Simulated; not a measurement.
# CO2 (SMILES O=C=O): MP2/STO-3G

What is the energy change on altering one bond length of CO2 at MP2/STO-3G? 

The results are computed with an electronic-structure code.

43 further runs of the same task are left out: 7 that didn't finish, 36 set aside as unsound or not needed.

**Experimental background.**

High-resolution infrared absorption of the gas in a long-path cell gives band centres for ¹²C¹⁶O₂ of 1932.477 ± 0.004 cm⁻¹ (3ν₂) and 2076.890 ± 0.003 cm⁻¹ (ν₁+ν₂), two levels mixed by Fermi resonance [2]. The second lies a few hundredths of a cm⁻¹ above the position calculated in the same paper from earlier constants [2], more than its quoted error but immaterial for electronic structure. In ¹³C¹⁶O₂ the ν₁+ν₂ band is at 2037.093 ± 0.006 cm⁻¹ [2]. Hot bands of ¹²C¹⁶O₂, which are differences between excited levels, lie at 2093.356 ± 0.004 and 2129.769 ± 0.005 cm⁻¹ [2].

Rotational constants of the excited ¹²C¹⁶O₂ levels, for the c and d components of the l-doublets, are 0.390723 and 0.391677 cm⁻¹ (3ν₂) and 0.390377 and 0.391311 cm⁻¹ (ν₁+ν₂) [2]. The c component of ν₁+ν₂ in ¹³C¹⁶O₂ has 0.39004 cm⁻¹ [2], almost unchanged because carbon sits at the centre of mass. None of these is an equilibrium constant.

Coherent Raman spectra taken in a laminar methane/air diffusion flame show the ν₁/2ν₂ Fermi dyad at 1285 and 1388 cm⁻¹, with hot-band peaks at 1265 and 1409 cm⁻¹ [13]. Neither main peak is a pure symmetric stretch; the harmonic frequency falls between them.

Reference works give a C=O length of 1.162 Å from spectroscopy [9], an average dipole polarizability of 2.911 × 10⁻²⁴ cm³ [11] and a proton affinity of 540.5 kJ/mol [12]. For the gas they give a formation enthalpy of −94.1 kcal/mol at 298 K [4], a standard entropy of 213.6 J/(mol K) [14] and a room-temperature Cv of 6.86 cal/(mol K) [5].

Oxygen K-edge energies come from photoion yield, calibrated on X-ray emission of helium-like nitrogen, and carry ±0.04 eV. The main resonance is a barely resolved blend, fitted with O 1s→π* at 535.334 eV and a component tentatively assigned to 3sσ at 535.582 eV [3]. Rydberg peaks follow at 538.487 eV (3pπu) and 539.595 eV (3dπg) [8]. Between them, 538.720 eV is a blend of 3pσu and 3pπu, while 538.908 and 539.197 eV are both assigned to 4sσg with 3pσu [3], so these three test single transitions less sharply.

Complexation energies converted from infrared enthalpies in liquid argon are −19.8 ± 0.8 kJ/mol with trimethylamine, averaged over ¹²CO₂ and ¹³CO₂ [10], and −16.6 ± 0.8 kJ/mol with dimethyl ether, quoted from earlier work [10].

Two-photon photoelectron spectra from an X-ray laser put the double core-hole ionisation potentials at 1173.2 ± 1.6 eV (both holes in one O 1s shell) and 848.6 ± 1.6 eV (one each in O 1s and C 1s) [6]. Electron coincidence measurements place the former 3.75 ± 0.4 eV below its counterpart in CO [7].

The most doubtful value is the change of ¹³C shielding caused by helium at room temperature, 2.47 ± 0.21 ppm mL/mol after subtraction of an estimated bulk susceptibility term [1]. It stands well above the calculation in the same paper [1], by more than the errors given for the two.

Sources

[1] "Weak intermolecular interactions in gas-phase NMR" (2011, arXiv:1107.5261)
[2] "Absorption Bands of Carbon Dioxide From 5.3 to 4.6 Microns" (1963, doi:10.6028/jres.067A.020)
[3] "A new benchmark of soft X-ray transition energies of Ne, CO2, and SF6: paving a pathway towards ppm accuracy" (2022, doi:10.1140/epjd/s10053-022-00355-0)
[4] a printed reference work, on thermochemistry and bonding of p-block element oxides
[5] a printed reference work, on kinetic theory and specific heats of gases
[6] "Experimental Verification of the Chemical Sensitivity of Two-Site Double Core-Hole States Formed by an X-ray FEL" (2012, arXiv:1205.0423)
[7] "Specific chemical bond relaxation unravelled by analysis of shake-up satellites in the oxygen single site double core hole spectrum of CO$_2$" (2021, arXiv:2105.13918)
[8] "A new benchmark of soft X-ray transition energies of Ne, CO$_2$, and SF$_6$: paving a pathway towards ppm accuracy" (2022, arXiv:2203.03725)
[9] a printed reference work, on spectroscopic constants of small gas molecules
[10] "A Combined Experimental/Quantum-Chemical Study of Tetrel, Pnictogen, and Chalcogen Bonds of Linear Triatomic Molecules" (2021, doi:10.3390/molecules26226767)
[11] a printed reference work, on average electric dipole polarizabilities of molecules
[12] a printed reference work, on gas-phase proton affinities of small molecules
[13] "The ro-vibrational $\nu_2$ mode spectrum of methane investigated by ultrabroadband coherent Raman spectroscopy" (2023, arXiv:2307.12740)
[14] a printed reference work, on thermochemical and physical properties of inorganic compounds

This is context; the session makes no direct comparison.

## Step 1: The molecule

CO2 has 3 atoms, charge 0, and is taken as a singlet. As SMILES, `O=C=O`. Geometry: relaxed at PBE0-D4/def2-TZVP.

Bond lengths: O1–C2 1.157 Å, C2–O3 1.157 Å. Angles: O1–C2–O3 180.0°.

## Step 2: The energy at MP2/STO-3G

in.yaml

```yaml
crystal:
  periodic: [false, false, false]
  atoms:
    - symbol: O
      position_ang: [0.371620, -1.091900, 0.088230]
    - symbol: C
      position_ang: [0.000120, 0.000050, 0.000070]
    - symbol: O
      position_ang: [-0.371750, 1.091850, -0.088290]
basis:
  gaussian: {orbitals: STO-3G}
correlation: {method: mp2, frozen_orbitals: {C: 1, O: 1}}
accuracy: high
```

Started as:

```bash
$ dft run in.yaml --threads 1 --pin off --max-ram 3480MiB --events-out events.jsonl --progress --plain --runs-dir runs
```

Output:

```text
Warning: RAYON_NUM_THREADS=1 ignored (pool sized by the plan → 1); use --threads N
Functional definition: HF
  name "HF"
  exchange = exact_x
  correlation = 0
252 factors; integrals over basis functions are off by at most 2.2e-8 eV
mean field evaluation 1: about -5032.4089 eV, gradient 3.6e1 eV
mean field evaluation 2: about -5032.4563 eV, gradient 3.6e1 eV
mean field evaluation 4: about -5035.8419 eV, gradient 7.4e-1 eV
mean field evaluation 8: about -5035.8415 eV, gradient 2.4e-6 eV
mean field -5035.84145798 eV, -185.0637601649 hartree, gradient 5.5e-8 eV, S^2 0.000000; 0 other end points of the search recorded, 0 dependent functions left out
3 core orbitals not correlated: weight in the atoms' cores, before any rotation towards them, 1.000 or more for the frozen orbitals, at most 0.000 for the correlated occupied ones
reference -5035.84145798 eV, -185.0637601649 hartree; 8, 8 occupied and 4, 4 virtual orbitals, 252 factors
second order -5.38295234 eV of doubles, -0.00000000 eV of singles
Total energy: -5041.22441032 eV, -185.2615800147 hartree
```

Run time: 0.1 s. Hardware: 1 thread of Intel Xeon Platinum 8488C (Sapphire Rapids), shared host.

## Step 3: The distorted shape, same level

input.yaml

```yaml
crystal:
  periodic: [false, false, false]
  atoms:
    - {symbol: O, position_ang: [0.464503, -1.364911, 0.110272]}
    - {symbol: C, position_ang: [0.000120, 0.000050, 0.000070]}
    - {symbol: O, position_ang: [-0.371750, 1.091850, -0.088290]}
basis:
  gaussian: {orbitals: STO-3G}
correlation: {method: mp2, frozen_orbitals: {C: 1, O: 1}}
accuracy: high
```

Started as:

```bash
$ dft run input.yaml --threads 1 --pin off --max-ram 3480MiB --events-out events.jsonl --progress --plain --runs-dir runs
```

Output:

```text
Warning: RAYON_NUM_THREADS=1 ignored (pool sized by the plan → 1); use --threads N
Functional definition: HF
  name "HF"
  exchange = exact_x
  correlation = 0
245 factors; integrals over basis functions are off by at most 3.8e-8 eV
mean field evaluation 1: about -5028.1686 eV, gradient 4.3e1 eV
mean field evaluation 2: about -5028.2098 eV, gradient 4.4e1 eV
mean field evaluation 4: about -5033.7964 eV, gradient 9.1e0 eV
mean field evaluation 8: about -5034.0684 eV, gradient 2.0e-1 eV
mean field -5034.06853860 eV, -184.9986065793 hartree, gradient 2.6e-8 eV, S^2 0.000000; 0 other end points of the search recorded, 0 dependent functions left out
3 core orbitals not correlated: weight in the atoms' cores, before any rotation towards them, 1.000 or more for the frozen orbitals, at most 0.000 for the correlated occupied ones
reference -5034.06853860 eV, -184.9986065793 hartree; 8, 8 occupied and 4, 4 virtual orbitals, 245 factors
second order -5.68975999 eV of doubles, -0.00000000 eV of singles
Total energy: -5039.75829859 eV, -185.2077014022 hartree
```

Run time: 0.1 s. Hardware: 1 thread of Intel Xeon Platinum 8488C (Sapphire Rapids), shared host.

## Step 4: Results

At MP2/STO-3G, 3 core orbitals frozen:

| quantity | value |
| --- | --- |
| first shape: total energy | -185.26158 Eh |
| first shape: correlation energy (3 core orbitals frozen) | -197.8 mEh |
| distorted shape: total energy | -185.20770 Eh |
| distorted shape: correlation energy (3 core orbitals frozen) | -209.1 mEh |
| energy change with the O1–C2 bond stretched from 1.157 to 1.446 Å | 1.466 eV |

In words: With the O1–C2 bond stretched from 1.157 to 1.446 Å the energy rises by 1.47 eV (141 kJ/mol). The first shape isn't relaxed at this level, so the change isn't measured from a minimum. The minimal basis adds a large error of its own.
